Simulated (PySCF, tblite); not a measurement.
# S2 (triplet): changes of charge

Aim: compute the changes of charge of S2 (triplet) (`[S][S]`).

Programs: tblite 0.8.0 and PySCF 2.14.0, with routines of our own; each step states its level. All values are computed. Atoms count from 0.

**Experimental background.**

Reference works put the equilibrium bond length of gaseous S₂ at 1.889 Å [7] and, rounded, 1.89 Å [8]. The harmonic stretching constant is 725.68 cm⁻¹ for ³²S₂ [7], with 725.6 cm⁻¹ also tabulated [8]; both are harmonic constants, not observed fundamentals. For dissociation into two sulfur atoms, compilations give 102.6 kcal/mol at 298 K [4], a figure that recurs as the S–S bond energy [5], and a D₀ of 4.38 eV [6]. D₀ is counted from the lowest vibrational level to ground-state atoms. A well depth calculated without spin-orbit coupling should therefore exceed it by about 0.09 eV, half from zero-point energy and half from the spin-orbit splitting of the atoms. The compiled enthalpy of formation of the gas is 30.80 ± 0.2 kcal/mol at 0 K [1] and 31.02 kcal/mol at 298.15 K, the latter relative to rhombic sulfur [2]; a third table has 129.03 kJ/mol [3], which falls between them. These enthalpies involve the solid element as well as the molecule, so the dissociation energy is the more direct comparison for a molecular calculation.

The first ionisation energy is compiled as 9.36 eV [9] and 9.4 eV [8], while a photoelectron value of 9.38 eV is quoted from earlier work [10]. The compiled electron affinity is 1.66 eV [11]. Double ionisation was measured by electron-ion coincidence spectroscopy on an effusive vapour from heated HgS, with ion selection used to exclude mercury contamination [10]. Spectra taken at photon energies of 40.81 and 90 eV were very similar and place vertical double ionisation at 27.3 ± 0.8 eV, leading to the ¹Σg⁺ state formed by removing the two outermost πg electrons [10]. By comparison with calculations, the next two dication states were assigned as 1 ³Σu⁺, a weak shoulder with an energy of 28.8 ± 0.8 eV, and 1 ³Δu, a stronger peak near 30.0 ± 0.8 eV [10]. In the charge-separated channel, which yields S⁺ + S⁺, the most prominent feature lies at 30.9 ± 0.8 eV and was identified as 1 ³Πg [10]. The error ranges of neighbouring dication states overlap.

Sources

[1] a printed reference work, on enthalpies of formation of small gas molecules
[2] a printed reference work, on heats and free energies of formation of compounds
[3] a printed reference work, on thermochemical and exergy tables of inorganic chemicals
[4] a printed reference work, on bond dissociation energies of gaseous molecules
[5] a printed reference work, on lone pairs, electronegativity and diatomic bond energies
[6] a printed reference work, on spectroscopic constants of diatomic molecules
[7] a printed reference work, on spectroscopic constants of diatomic molecules
[8] a printed reference work, on atomic polarizabilities and spectroscopic constants of diatomic molecules
[9] a printed reference work, on ionic radii, ionisation potentials and electron affinities
[10] "An experimental and theoretical characterization of the electronic structure of doubly ionised disulfur" (2022, doi:10.1038/s41598-022-16327-8)
[11] a printed reference work, on molecular dipole moments, polarizabilities and electron affinities

This is context; the session makes no direct comparison.

### 1 The starting structure

2 atoms, charge 0, multiplicity 3; geometry from: start built from the parent or by distance geometry.

### 2 Relaxing the molecule with GFN2-xTB

What the job is given:

```
{"job": {"kind": "relax", "xc": "GFN2-xTB", "basis": "xTB"}, "charge": 0, "multiplicity": 3}
S      1.038200    -0.006100    -0.005300
S     -1.032700     0.008700    -0.023000
```

Run with:

```console
> OMP_NUM_THREADS=1 python redox_run.py task.json out
```

The driver reads the jobs from task.json and runs them one after another.

The program printed:

```text
step      E/eV     max force
  0    -175.90471    3.304
  1    -176.15590    1.883
  2    -176.19443    1.676
  3    -176.23160    0.307
  4    -176.23319    0.040
  5    -176.23322    0.001
```

The steps of the relaxation:

```tsv
step	energy from step 0 (eV)	largest force (eV/Å)
0	0.0000	3.3042
1	-0.2512	1.8831
2	-0.2897	1.6761
3	-0.3269	0.3070
4	-0.3285	0.0400
5	-0.3285	0.0010
```

The bond:

```tsv
bond	before (Å)	after (Å)	change (Å)
S0–S1	2.071	1.900	-0.171
```

The next job starts from the end point, and lists it.

### 3 Infrared spectrum with GFN2-xTB

What the job is given:

```
{"job": {"kind": "ir", "xc": "GFN2-xTB", "basis": "xTB"}, "charge": 0, "multiplicity": 3}
S      0.952699    -0.005507    -0.006014
S     -0.947185     0.008044    -0.022283
```

The program printed:

```text
mode    cm-1     km/mol
  1     716.7      0.00
ZPE 4.287  H(298)-E 13.242  G(298)-E -54.790 kJ/mol  S 228.18 J/(mol K)
```

Which atoms move in the most intense modes:

```tsv
cm⁻¹	km/mol	atoms
717	0.0	S0 50 %, S1 50 %
```

### 4 Geometry optimisation at PBE0-D3(BJ)/ma-def2-SVP

What the job is given:

```
{"job": {"xc": "PBE0", "basis": "ma-def2-SVP", "d3": "d3bj", "grid": 1, "kind": "geom"}, "charge": 0, "multiplicity": 3}
S      0.952699    -0.005507    -0.006014
S     -0.947185     0.008044    -0.022283
```

The program printed:

```text
step   0  E = -795.84364848  max force = 0.004227
step   1  E = -795.84367452  max force = 0.000306
step   2  E = -795.84367555  max force = 0.000064
optimisation converged
```

Wall time 1.7 s (1 thread of Arm Neoverse V1, shared host).

Relaxation path:

```tsv
step	energy from step 0 (eV)	largest force component (eV/Å)
0	0.0000	0.2174
1	-0.0007	0.0157
2	-0.0007	0.0033
```

The bond:

```tsv
bond	before (Å)	after (Å)	change (Å)
S0–S1	1.900	1.907	+0.007
```

The next job starts from the end point, and lists it.

```tsv
at the end point	value
point group (found at 0.08 Å tolerance)	Dinfh
rotational constants (GHz, main isotopes)	8.695, 8.695
dipole moment (D)	0.00
⟨S²⟩	2.006
```

### 5 Harmonic vibrations (S2 (triplet)): PBE0-D3(BJ)/ma-def2-SVP

What the job is given:

```
{"job": {"xc": "PBE0", "basis": "ma-def2-SVP", "d3": "d3bj", "grid": 2, "kind": "hessian"}, "charge": 0, "multiplicity": 3}
S      0.955915    -0.012266     0.002015
S     -0.950411     0.014800    -0.030313
```

The program printed:

```text
coarse grid: 3248 points
cycle   1  E = -795.7702017277  dE =  1.206e-01  |g| = 5.700e-02  |ddm| = 1.290e+00
cycle   2  E = -795.7728012362  dE = -2.600e-03  |g| = 2.593e-02  |ddm| = 1.232e-01
cycle   3  E = -795.7731915301  dE = -3.903e-04  |g| = 9.837e-03  |ddm| = 4.539e-02
cycle   4  E = -795.7732627212  dE = -7.119e-05  |g| = 1.364e-03  |ddm| = 1.520e-02
cycle   5  E = -795.7732641430  dE = -1.422e-06  |g| = 2.502e-04  |ddm| = 2.386e-03
final grid: 23496 points
cycle   6  E = -795.8436971620  dE = -8.213e-06  |g| = 1.791e-03  |ddm| = 1.367e-02
cycle   7  E = -795.8436982427  dE = -1.081e-06  |g| = 1.191e-03  |ddm| = 4.446e-03
cycle   8  E = -795.8436990820  dE = -8.392e-07  |g| = 1.322e-04  |ddm| = 1.765e-03
cycle   9  E = -795.8436990943  dE = -1.232e-08  |g| = 2.939e-05  |ddm| = 1.930e-04
cycle  10  E = -795.8436990953  dE = -9.866e-10  |g| = 1.577e-06  |ddm| = 8.278e-05
cycle  11  E = -795.8436990953  dE = -1.364e-12  |g| = 2.260e-07  |ddm| = 5.835e-06
converged SCF energy = -795.8436990953

mode    cm-1
  1     736.3
ZPE 4.404  H(298)-E 13.340  G(298)-E -54.683 kJ/mol  S 228.15 J/(mol K)
```

It took 5.5 s on 1 thread of Arm Neoverse V1, shared host.

Zero-point energy 4.40 kJ/mol (xTB gave 4.29).

### 6 Single point (S2 (triplet)): PBE0-D3(BJ)/ma-def2-TZVP

Geometry: PBE0-D3(BJ)/ma-def2-SVP.

What the job is given:

```
{"job": {"kind": "sp", "xc": "PBE0", "basis": "ma-def2-TZVP", "d3": "d3bj", "grid": 2}, "charge": 0, "multiplicity": 3}
S      0.955915    -0.012266     0.002015
S     -0.950411     0.014800    -0.030313
```

The program printed:

```text
coarse grid: 3248 points
cycle   1  E = -796.1123121692  dE =  1.275e-01  |g| = 9.194e-02  |ddm| = 1.013e+00
cycle   2  E = -796.1160438651  dE = -3.732e-03  |g| = 3.060e-02  |ddm| = 8.937e-02
cycle   3  E = -796.1163597644  dE = -3.159e-04  |g| = 8.078e-03  |ddm| = 2.140e-02
cycle   4  E = -796.1164122688  dE = -5.250e-05  |g| = 3.681e-03  |ddm| = 1.183e-02
cycle   5  E = -796.1164197924  dE = -7.524e-06  |g| = 6.767e-04  |ddm| = 3.217e-03
final grid: 23496 points
cycle   6  E = -796.1196780641  dE = -1.275e-05  |g| = 3.030e-03  |ddm| = 1.076e-02
cycle   7  E = -796.1196793028  dE = -1.239e-06  |g| = 1.603e-03  |ddm| = 3.325e-03
cycle   8  E = -796.1196798653  dE = -5.625e-07  |g| = 1.969e-04  |ddm| = 1.337e-03
cycle   9  E = -796.1196798866  dE = -2.131e-08  |g| = 6.202e-05  |ddm| = 1.996e-04
cycle  10  E = -796.1196798894  dE = -2.767e-09  |g| = 4.245e-06  |ddm| = 8.770e-05
converged SCF energy = -796.1196798894
```

Wall time 1.5 s (1 thread of Arm Neoverse V1, shared host).

The fields below are evaluated on a grid from the run's orbitals.


```tsv
orbital	energy (eV)	lies on
HOMO	-7.17	S0, S1 about 50 % each
LUMO	-3.65	S0, S1 about 50 % each
```

ELF in a plane through or near 2 of the atoms.

Ten even steps from ' ' (0.00) to '@' (0.91):
```
                                                        
                ....                ....                
            ..::----::....    ....::----::..            
          ::==++****++--::....::--++****++==::          
        ..--++**####**==--....--==**####**++--..        
        ::++##%%@@@@%%##++----++##%%@@@@%%##++::        
      ..--**%%@@@@@@@@%%##++++##%%@@@@@@@@%%**--..      
      ..--##@@@@@@##++##########**++##@@@@@@##==..      
      ..==##@@@@++::::..==%%%%--..--..++@@@@##==..      
      ..==##%%%%::##@@--::%%%%..++**##..%%%%##==..      
      ..==##%%%%::##@@--::%%%%..++==**::%%%%##==..      
      ..==##@@@@++::::..==%%%%==::--::++@@@@##==..      
      ..--##@@@@@@##++############**%%@@@@@@##==..      
      ..--**%%@@@@@@@@%%##++++##%%@@@@@@@@%%**--..      
        ::++##%%@@@@%%##++----++##%%@@@@%%##++::        
        ..--++**####**==--....--==**####**++--..        
          ::==++****++--::....::--++****++==::          
            ..::----::....    ....::----::..            
                ....                ....                
                                                        
```
The map spans 7.1 Å across and 5.2 Å up, centred on the molecule. Atoms in the plane (x, y in Å): S0 (1.0, 0.0), S1 (-1.0, 0.0).

log10 of the density (e/Å³) in the same plane.

Ten even steps from ' ' (-4.0) to '@' (3.1):
```
          ....................................          
        ........::::::::::::::::::::::::........        
    ......::::::::::::::::::::::::::::::::::::......    
    ....::::::----------------------------::::::....    
  ......::::--------------------------------::::......  
  ....::::----============================----::::....  
  ..::::----======++++++========++++++======----::::..  
....::::--======++++++++++++++++++++++++++====--::::....
....::::--====++++******++++++++++****++++++==--::::....
....::::--==++++**##@@##**++++++**%%##++++++==--::::....
....::::--==++++**##@@##**++++++**%%%%++++++==--::::....
....::::--==++++++**##**++++++++**##**++++++==--::::....
....::::--====++++++++++++++++++++++++++++====--::::....
  ..::::----======++++++========++++++======----::::..  
  ....::::----============================----::::....  
  ......::::--------------------------------::::......  
    ....::::::----------------------------::::::....    
    ......::::::::::::::::::::::::::::::::::::......    
        ........::::::::::::::::::::::::........        
          ....................................          
```
The map spans 7.1 Å across and 5.2 Å up, centred on the molecule. Atoms in the plane (x, y in Å): S0 (1.0, 0.0), S1 (-1.0, 0.0).

On the surface of density 0.002 e/bohr³ the electrostatic potential runs from 0.09 to 0.75 V.

The spin density lies nearest to S0, S1 about 50 % each.

### 7 Single point (S₂+ (doublet)): PBE0-D3(BJ)/ma-def2-TZVP

Geometry: PBE0-D3(BJ)/ma-def2-SVP, that of another charge or spin state.

What the job is given:

```
{"job": {"kind": "sp", "xc": "PBE0", "basis": "ma-def2-TZVP", "d3": "d3bj", "grid": 2}, "charge": 1, "multiplicity": 2}
S      0.955915    -0.012266     0.002015
S     -0.950411     0.014800    -0.030313
```

The program printed:

```text
coarse grid: 3248 points
cycle   1  E = -795.7311364572  dE =  5.087e-01  |g| = 2.108e-01  |ddm| = 1.024e+00
cycle   2  E = -795.7523577134  dE = -2.122e-02  |g| = 1.312e-01  |ddm| = 4.106e-01
cycle   3  E = -795.7580287594  dE = -5.671e-03  |g| = 1.830e-02  |ddm| = 1.259e-01
cycle   4  E = -795.7581858397  dE = -1.571e-04  |g| = 7.384e-03  |ddm| = 2.098e-02
cycle   5  E = -795.7582181659  dE = -3.233e-05  |g| = 1.677e-03  |ddm| = 7.425e-03
cycle   6  E = -795.7582203203  dE = -2.154e-06  |g| = 1.743e-04  |ddm| = 1.922e-03
final grid: 23496 points
cycle   7  E = -795.7612668938  dE = -1.130e-05  |g| = 2.893e-03  |ddm| = 1.079e-02
cycle   8  E = -795.7612679161  dE = -1.022e-06  |g| = 1.404e-03  |ddm| = 2.790e-03
cycle   9  E = -795.7612682820  dE = -3.658e-07  |g| = 1.540e-04  |ddm| = 1.015e-03
cycle  10  E = -795.7612682945  dE = -1.250e-08  |g| = 2.817e-05  |ddm| = 1.289e-04
cycle  11  E = -795.7612682951  dE = -6.011e-10  |g| = 3.075e-06  |ddm| = 4.236e-05
converged SCF energy = -795.7612682951
```

It took 1 s on 1 thread of Arm Neoverse V1, shared host.

### 8 Geometry optimisation with GFN2-xTB

This step treats S₂+ (doublet), labelled `S=[S+]` (the label fixes atoms and charge, not where charge and spin sit).

What the job is given:

```
{"job": {"kind": "relax", "xc": "GFN2-xTB", "basis": "xTB"}, "charge": 1, "multiplicity": 2}
S      0.972200    -0.018400    -0.003300
S     -0.961100     0.023500    -0.053300
```

The program printed:

```text
step      E/eV     max force
  0    -162.65301    2.526
  1    -162.76810    0.516
  2    -162.77155    0.156
  3    -162.77187    0.007
```

The steps of the relaxation:

```tsv
step	energy from step 0 (eV)	largest force (eV/Å)
0	0.0000	2.5264
1	-0.1151	0.5163
2	-0.1185	0.1561
3	-0.1189	0.0070
```

The bond:

```tsv
bond	before (Å)	after (Å)	change (Å)
S0–S1	1.934	1.848	-0.086
```

The next job starts from the end point, and lists it.

### 9 Vibrational analysis with GFN2-xTB

What the job is given:

```
{"job": {"kind": "ir", "xc": "GFN2-xTB", "basis": "xTB"}, "charge": 1, "multiplicity": 2}
S      0.928976    -0.017449    -0.004385
S     -0.917958     0.022520    -0.052210
```

The program printed:

```text
mode    cm-1     km/mol
  1     797.1      0.00
ZPE 4.768  H(298)-E 13.652  G(298)-E -53.141 kJ/mol  S 224.02 J/(mol K)
```

Which atoms move in the most intense modes:

```tsv
cm⁻¹	km/mol	atoms
797	0.0	S0 50 %, S1 50 %
```

### 10 Optimising the geometry at PBE0-D3(BJ)/ma-def2-SVP

This step treats S₂+ (doublet), labelled `S=[S+]` (the label fixes atoms and charge, not where charge and spin sit).

What the job is given:

```
{"job": {"xc": "PBE0", "basis": "ma-def2-SVP", "d3": "d3bj", "grid": 1, "kind": "geom"}, "charge": 1, "multiplicity": 2}
S      0.928976    -0.017449    -0.004385
S     -0.917958     0.022520    -0.052210
```

The program printed:

```text
step   0  E = -795.48404457  max force = 0.015696
step   1  E = -795.48431652  max force = 0.004863
step   2  E = -795.48434469  max force = 0.000267
step   3  E = -795.48434513  max force = 0.000061
optimisation converged
```

It took 2 s on 1 thread of Arm Neoverse V1, shared host.

The steps of the relaxation:

```tsv
step	energy from step 0 (eV)	largest force component (eV/Å)
0	0.0000	0.8071
1	-0.0074	0.2501
2	-0.0082	0.0137
3	-0.0082	0.0031
```

The bond:

```tsv
bond	before (Å)	after (Å)	change (Å)
S0–S1	1.848	1.828	-0.020
```

The next job starts from the end point, and lists it.

```tsv
at the end point	value
point group (found at 0.08 Å tolerance)	Dinfh
rotational constants (GHz, main isotopes)	9.459, 9.459
⟨S²⟩	0.753
```

### 11 Harmonic vibrations (S2+ (doublet), S=[S+]): PBE0-D3(BJ)/ma-def2-SVP

What the job is given:

```
{"job": {"xc": "PBE0", "basis": "ma-def2-SVP", "d3": "d3bj", "grid": 2, "kind": "hessian"}, "charge": 1, "multiplicity": 2}
S      0.918882    -0.020589    -0.000511
S     -0.907864     0.025660    -0.056084
```

The program printed:

```text
coarse grid: 3248 points
cycle   1  E = -795.3862107123  dE =  6.120e-01  |g| = 1.874e-01  |ddm| = 1.340e+00
cycle   2  E = -795.4075227672  dE = -2.131e-02  |g| = 1.049e-01  |ddm| = 4.954e-01
cycle   3  E = -795.4137285461  dE = -6.206e-03  |g| = 1.386e-02  |ddm| = 1.661e-01
cycle   4  E = -795.4138503761  dE = -1.218e-04  |g| = 3.767e-03  |ddm| = 2.314e-02
cycle   5  E = -795.4138603819  dE = -1.001e-05  |g| = 4.069e-04  |ddm| = 5.131e-03
cycle   6  E = -795.4138605439  dE = -1.621e-07  |g| = 3.279e-05  |ddm| = 7.710e-04
final grid: 23496 points
cycle   7  E = -795.4843631417  dE = -7.269e-06  |g| = 1.371e-03  |ddm| = 1.332e-02
cycle   8  E = -795.4843638298  dE = -6.881e-07  |g| = 7.291e-04  |ddm| = 3.123e-03
cycle   9  E = -795.4843641265  dE = -2.967e-07  |g| = 9.640e-05  |ddm| = 1.096e-03
cycle  10  E = -795.4843641325  dE = -5.969e-09  |g| = 9.903e-06  |ddm| = 1.192e-04
cycle  11  E = -795.4843641326  dE = -1.105e-10  |g| = 7.771e-07  |ddm| = 2.876e-05
cycle  12  E = -795.4843641326  dE = -2.956e-12  |g| = 1.546e-07  |ddm| = 2.697e-06
converged SCF energy = -795.4843641326

mode    cm-1
  1     855.4
ZPE 5.116  H(298)-E 13.960  G(298)-E -52.725 kJ/mol  S 223.66 J/(mol K)
```

Run time: 5.5 s. Hardware: 1 thread of Arm Neoverse V1, shared host.

Zero-point energy 5.12 kJ/mol (xTB gave 4.77).

### 12 Single point (S₂ (triplet)): PBE0-D3(BJ)/ma-def2-TZVP

Geometry: PBE0-D3(BJ)/ma-def2-SVP, that of another charge or spin state.

What the job is given:

```
{"job": {"kind": "sp", "xc": "PBE0", "basis": "ma-def2-TZVP", "d3": "d3bj", "grid": 2}, "charge": 0, "multiplicity": 3}
S      0.918882    -0.020589    -0.000511
S     -0.907864     0.025660    -0.056084
```

The program printed:

```text
coarse grid: 3248 points
cycle   1  E = -796.1100980377  dE =  2.366e-01  |g| = 9.013e-02  |ddm| = 1.043e+00
cycle   2  E = -796.1137949848  dE = -3.697e-03  |g| = 3.023e-02  |ddm| = 9.252e-02
cycle   3  E = -796.1141671813  dE = -3.722e-04  |g| = 1.226e-02  |ddm| = 2.579e-02
cycle   4  E = -796.1142577280  dE = -9.055e-05  |g| = 5.727e-03  |ddm| = 1.434e-02
cycle   5  E = -796.1142760984  dE = -1.837e-05  |g| = 4.721e-04  |ddm| = 5.237e-03
cycle   6  E = -796.1142762559  dE = -1.574e-07  |g| = 1.311e-04  |ddm| = 7.430e-04
final grid: 23496 points
cycle   7  E = -796.1177371106  dE = -1.357e-05  |g| = 3.576e-03  |ddm| = 1.134e-02
cycle   8  E = -796.1177385538  dE = -1.443e-06  |g| = 2.156e-03  |ddm| = 4.232e-03
cycle   9  E = -796.1177398946  dE = -1.341e-06  |g| = 3.190e-04  |ddm| = 1.887e-03
cycle  10  E = -796.1177399495  dE = -5.488e-08  |g| = 4.015e-05  |ddm| = 2.595e-04
cycle  11  E = -796.1177399509  dE = -1.420e-09  |g| = 3.674e-06  |ddm| = 8.068e-05
converged SCF energy = -796.1177399509
```

Wall time 1.1 s (1 thread of Arm Neoverse V1, shared host).

### 13 Single point (S₂+ (doublet), S=[S+]): PBE0-D3(BJ)/ma-def2-TZVP

Geometry: PBE0-D3(BJ)/ma-def2-SVP.

What the job is given:

```
{"job": {"kind": "sp", "xc": "PBE0", "basis": "ma-def2-TZVP", "d3": "d3bj", "grid": 2}, "charge": 1, "multiplicity": 2}
S      0.918882    -0.020589    -0.000511
S     -0.907864     0.025660    -0.056084
```

The program printed:

```text
coarse grid: 3248 points
cycle   1  E = -795.7394922871  dE =  6.072e-01  |g| = 2.010e-01  |ddm| = 1.046e+00
cycle   2  E = -795.7592565706  dE = -1.976e-02  |g| = 1.228e-01  |ddm| = 3.925e-01
cycle   3  E = -795.7640837302  dE = -4.827e-03  |g| = 1.733e-02  |ddm| = 1.173e-01
cycle   4  E = -795.7642250764  dE = -1.413e-04  |g| = 7.015e-03  |ddm| = 1.909e-02
cycle   5  E = -795.7642540814  dE = -2.900e-05  |g| = 1.668e-03  |ddm| = 7.107e-03
cycle   6  E = -795.7642561650  dE = -2.084e-06  |g| = 1.707e-04  |ddm| = 1.888e-03
final grid: 23496 points
cycle   7  E = -795.7675160865  dE = -1.177e-05  |g| = 2.985e-03  |ddm| = 1.062e-02
cycle   8  E = -795.7675171344  dE = -1.048e-06  |g| = 1.469e-03  |ddm| = 2.807e-03
cycle   9  E = -795.7675175583  dE = -4.239e-07  |g| = 1.735e-04  |ddm| = 1.064e-03
cycle  10  E = -795.7675175739  dE = -1.556e-08  |g| = 2.477e-05  |ddm| = 1.383e-04
cycle  11  E = -795.7675175744  dE = -5.043e-10  |g| = 2.915e-06  |ddm| = 4.038e-05
converged SCF energy = -795.7675175744
```

Wall time 1.5 s (1 thread of Arm Neoverse V1, shared host).

### 14 Single point (S2+ (quartet)): PBE0-D3(BJ)/ma-def2-TZVP

Geometry: PBE0-D3(BJ)/ma-def2-SVP, that of another charge or spin state.

What the job is given:

```
{"job": {"kind": "sp", "xc": "PBE0", "basis": "ma-def2-TZVP", "d3": "d3bj", "grid": 2}, "charge": 1, "multiplicity": 4}
S      0.955915    -0.012266     0.002015
S     -0.950411     0.014800    -0.030313
```

The program printed:

```text
coarse grid: 3248 points
cycle   1  E = -795.6431721273  dE =  5.967e-01  |g| = 2.462e-01  |ddm| = 1.071e+00
cycle   2  E = -795.6728890960  dE = -2.972e-02  |g| = 1.726e-01  |ddm| = 4.932e-01
cycle   3  E = -795.6853176587  dE = -1.243e-02  |g| = 2.131e-02  |ddm| = 1.672e-01
cycle   4  E = -795.6855743125  dE = -2.567e-04  |g| = 8.129e-03  |ddm| = 3.167e-02
cycle   5  E = -795.6856115954  dE = -3.728e-05  |g| = 2.063e-03  |ddm| = 8.703e-03
cycle   6  E = -795.6856151013  dE = -3.506e-06  |g| = 2.777e-04  |ddm| = 2.634e-03
final grid: 23496 points
cycle   7  E = -795.6893575666  dE = -1.508e-05  |g| = 3.146e-03  |ddm| = 1.172e-02
cycle   8  E = -795.6893588432  dE = -1.277e-06  |g| = 1.487e-03  |ddm| = 3.303e-03
cycle   9  E = -795.6893592536  dE = -4.104e-07  |g| = 1.600e-04  |ddm| = 1.084e-03
cycle  10  E = -795.6893592678  dE = -1.415e-08  |g| = 5.477e-05  |ddm| = 1.814e-04
cycle  11  E = -795.6893592700  dE = -2.222e-09  |g| = 5.171e-06  |ddm| = 7.578e-05
converged SCF energy = -795.6893592700
```

Wall time 1 s (1 thread of Arm Neoverse V1, shared host).

[end of part 1 of 4]
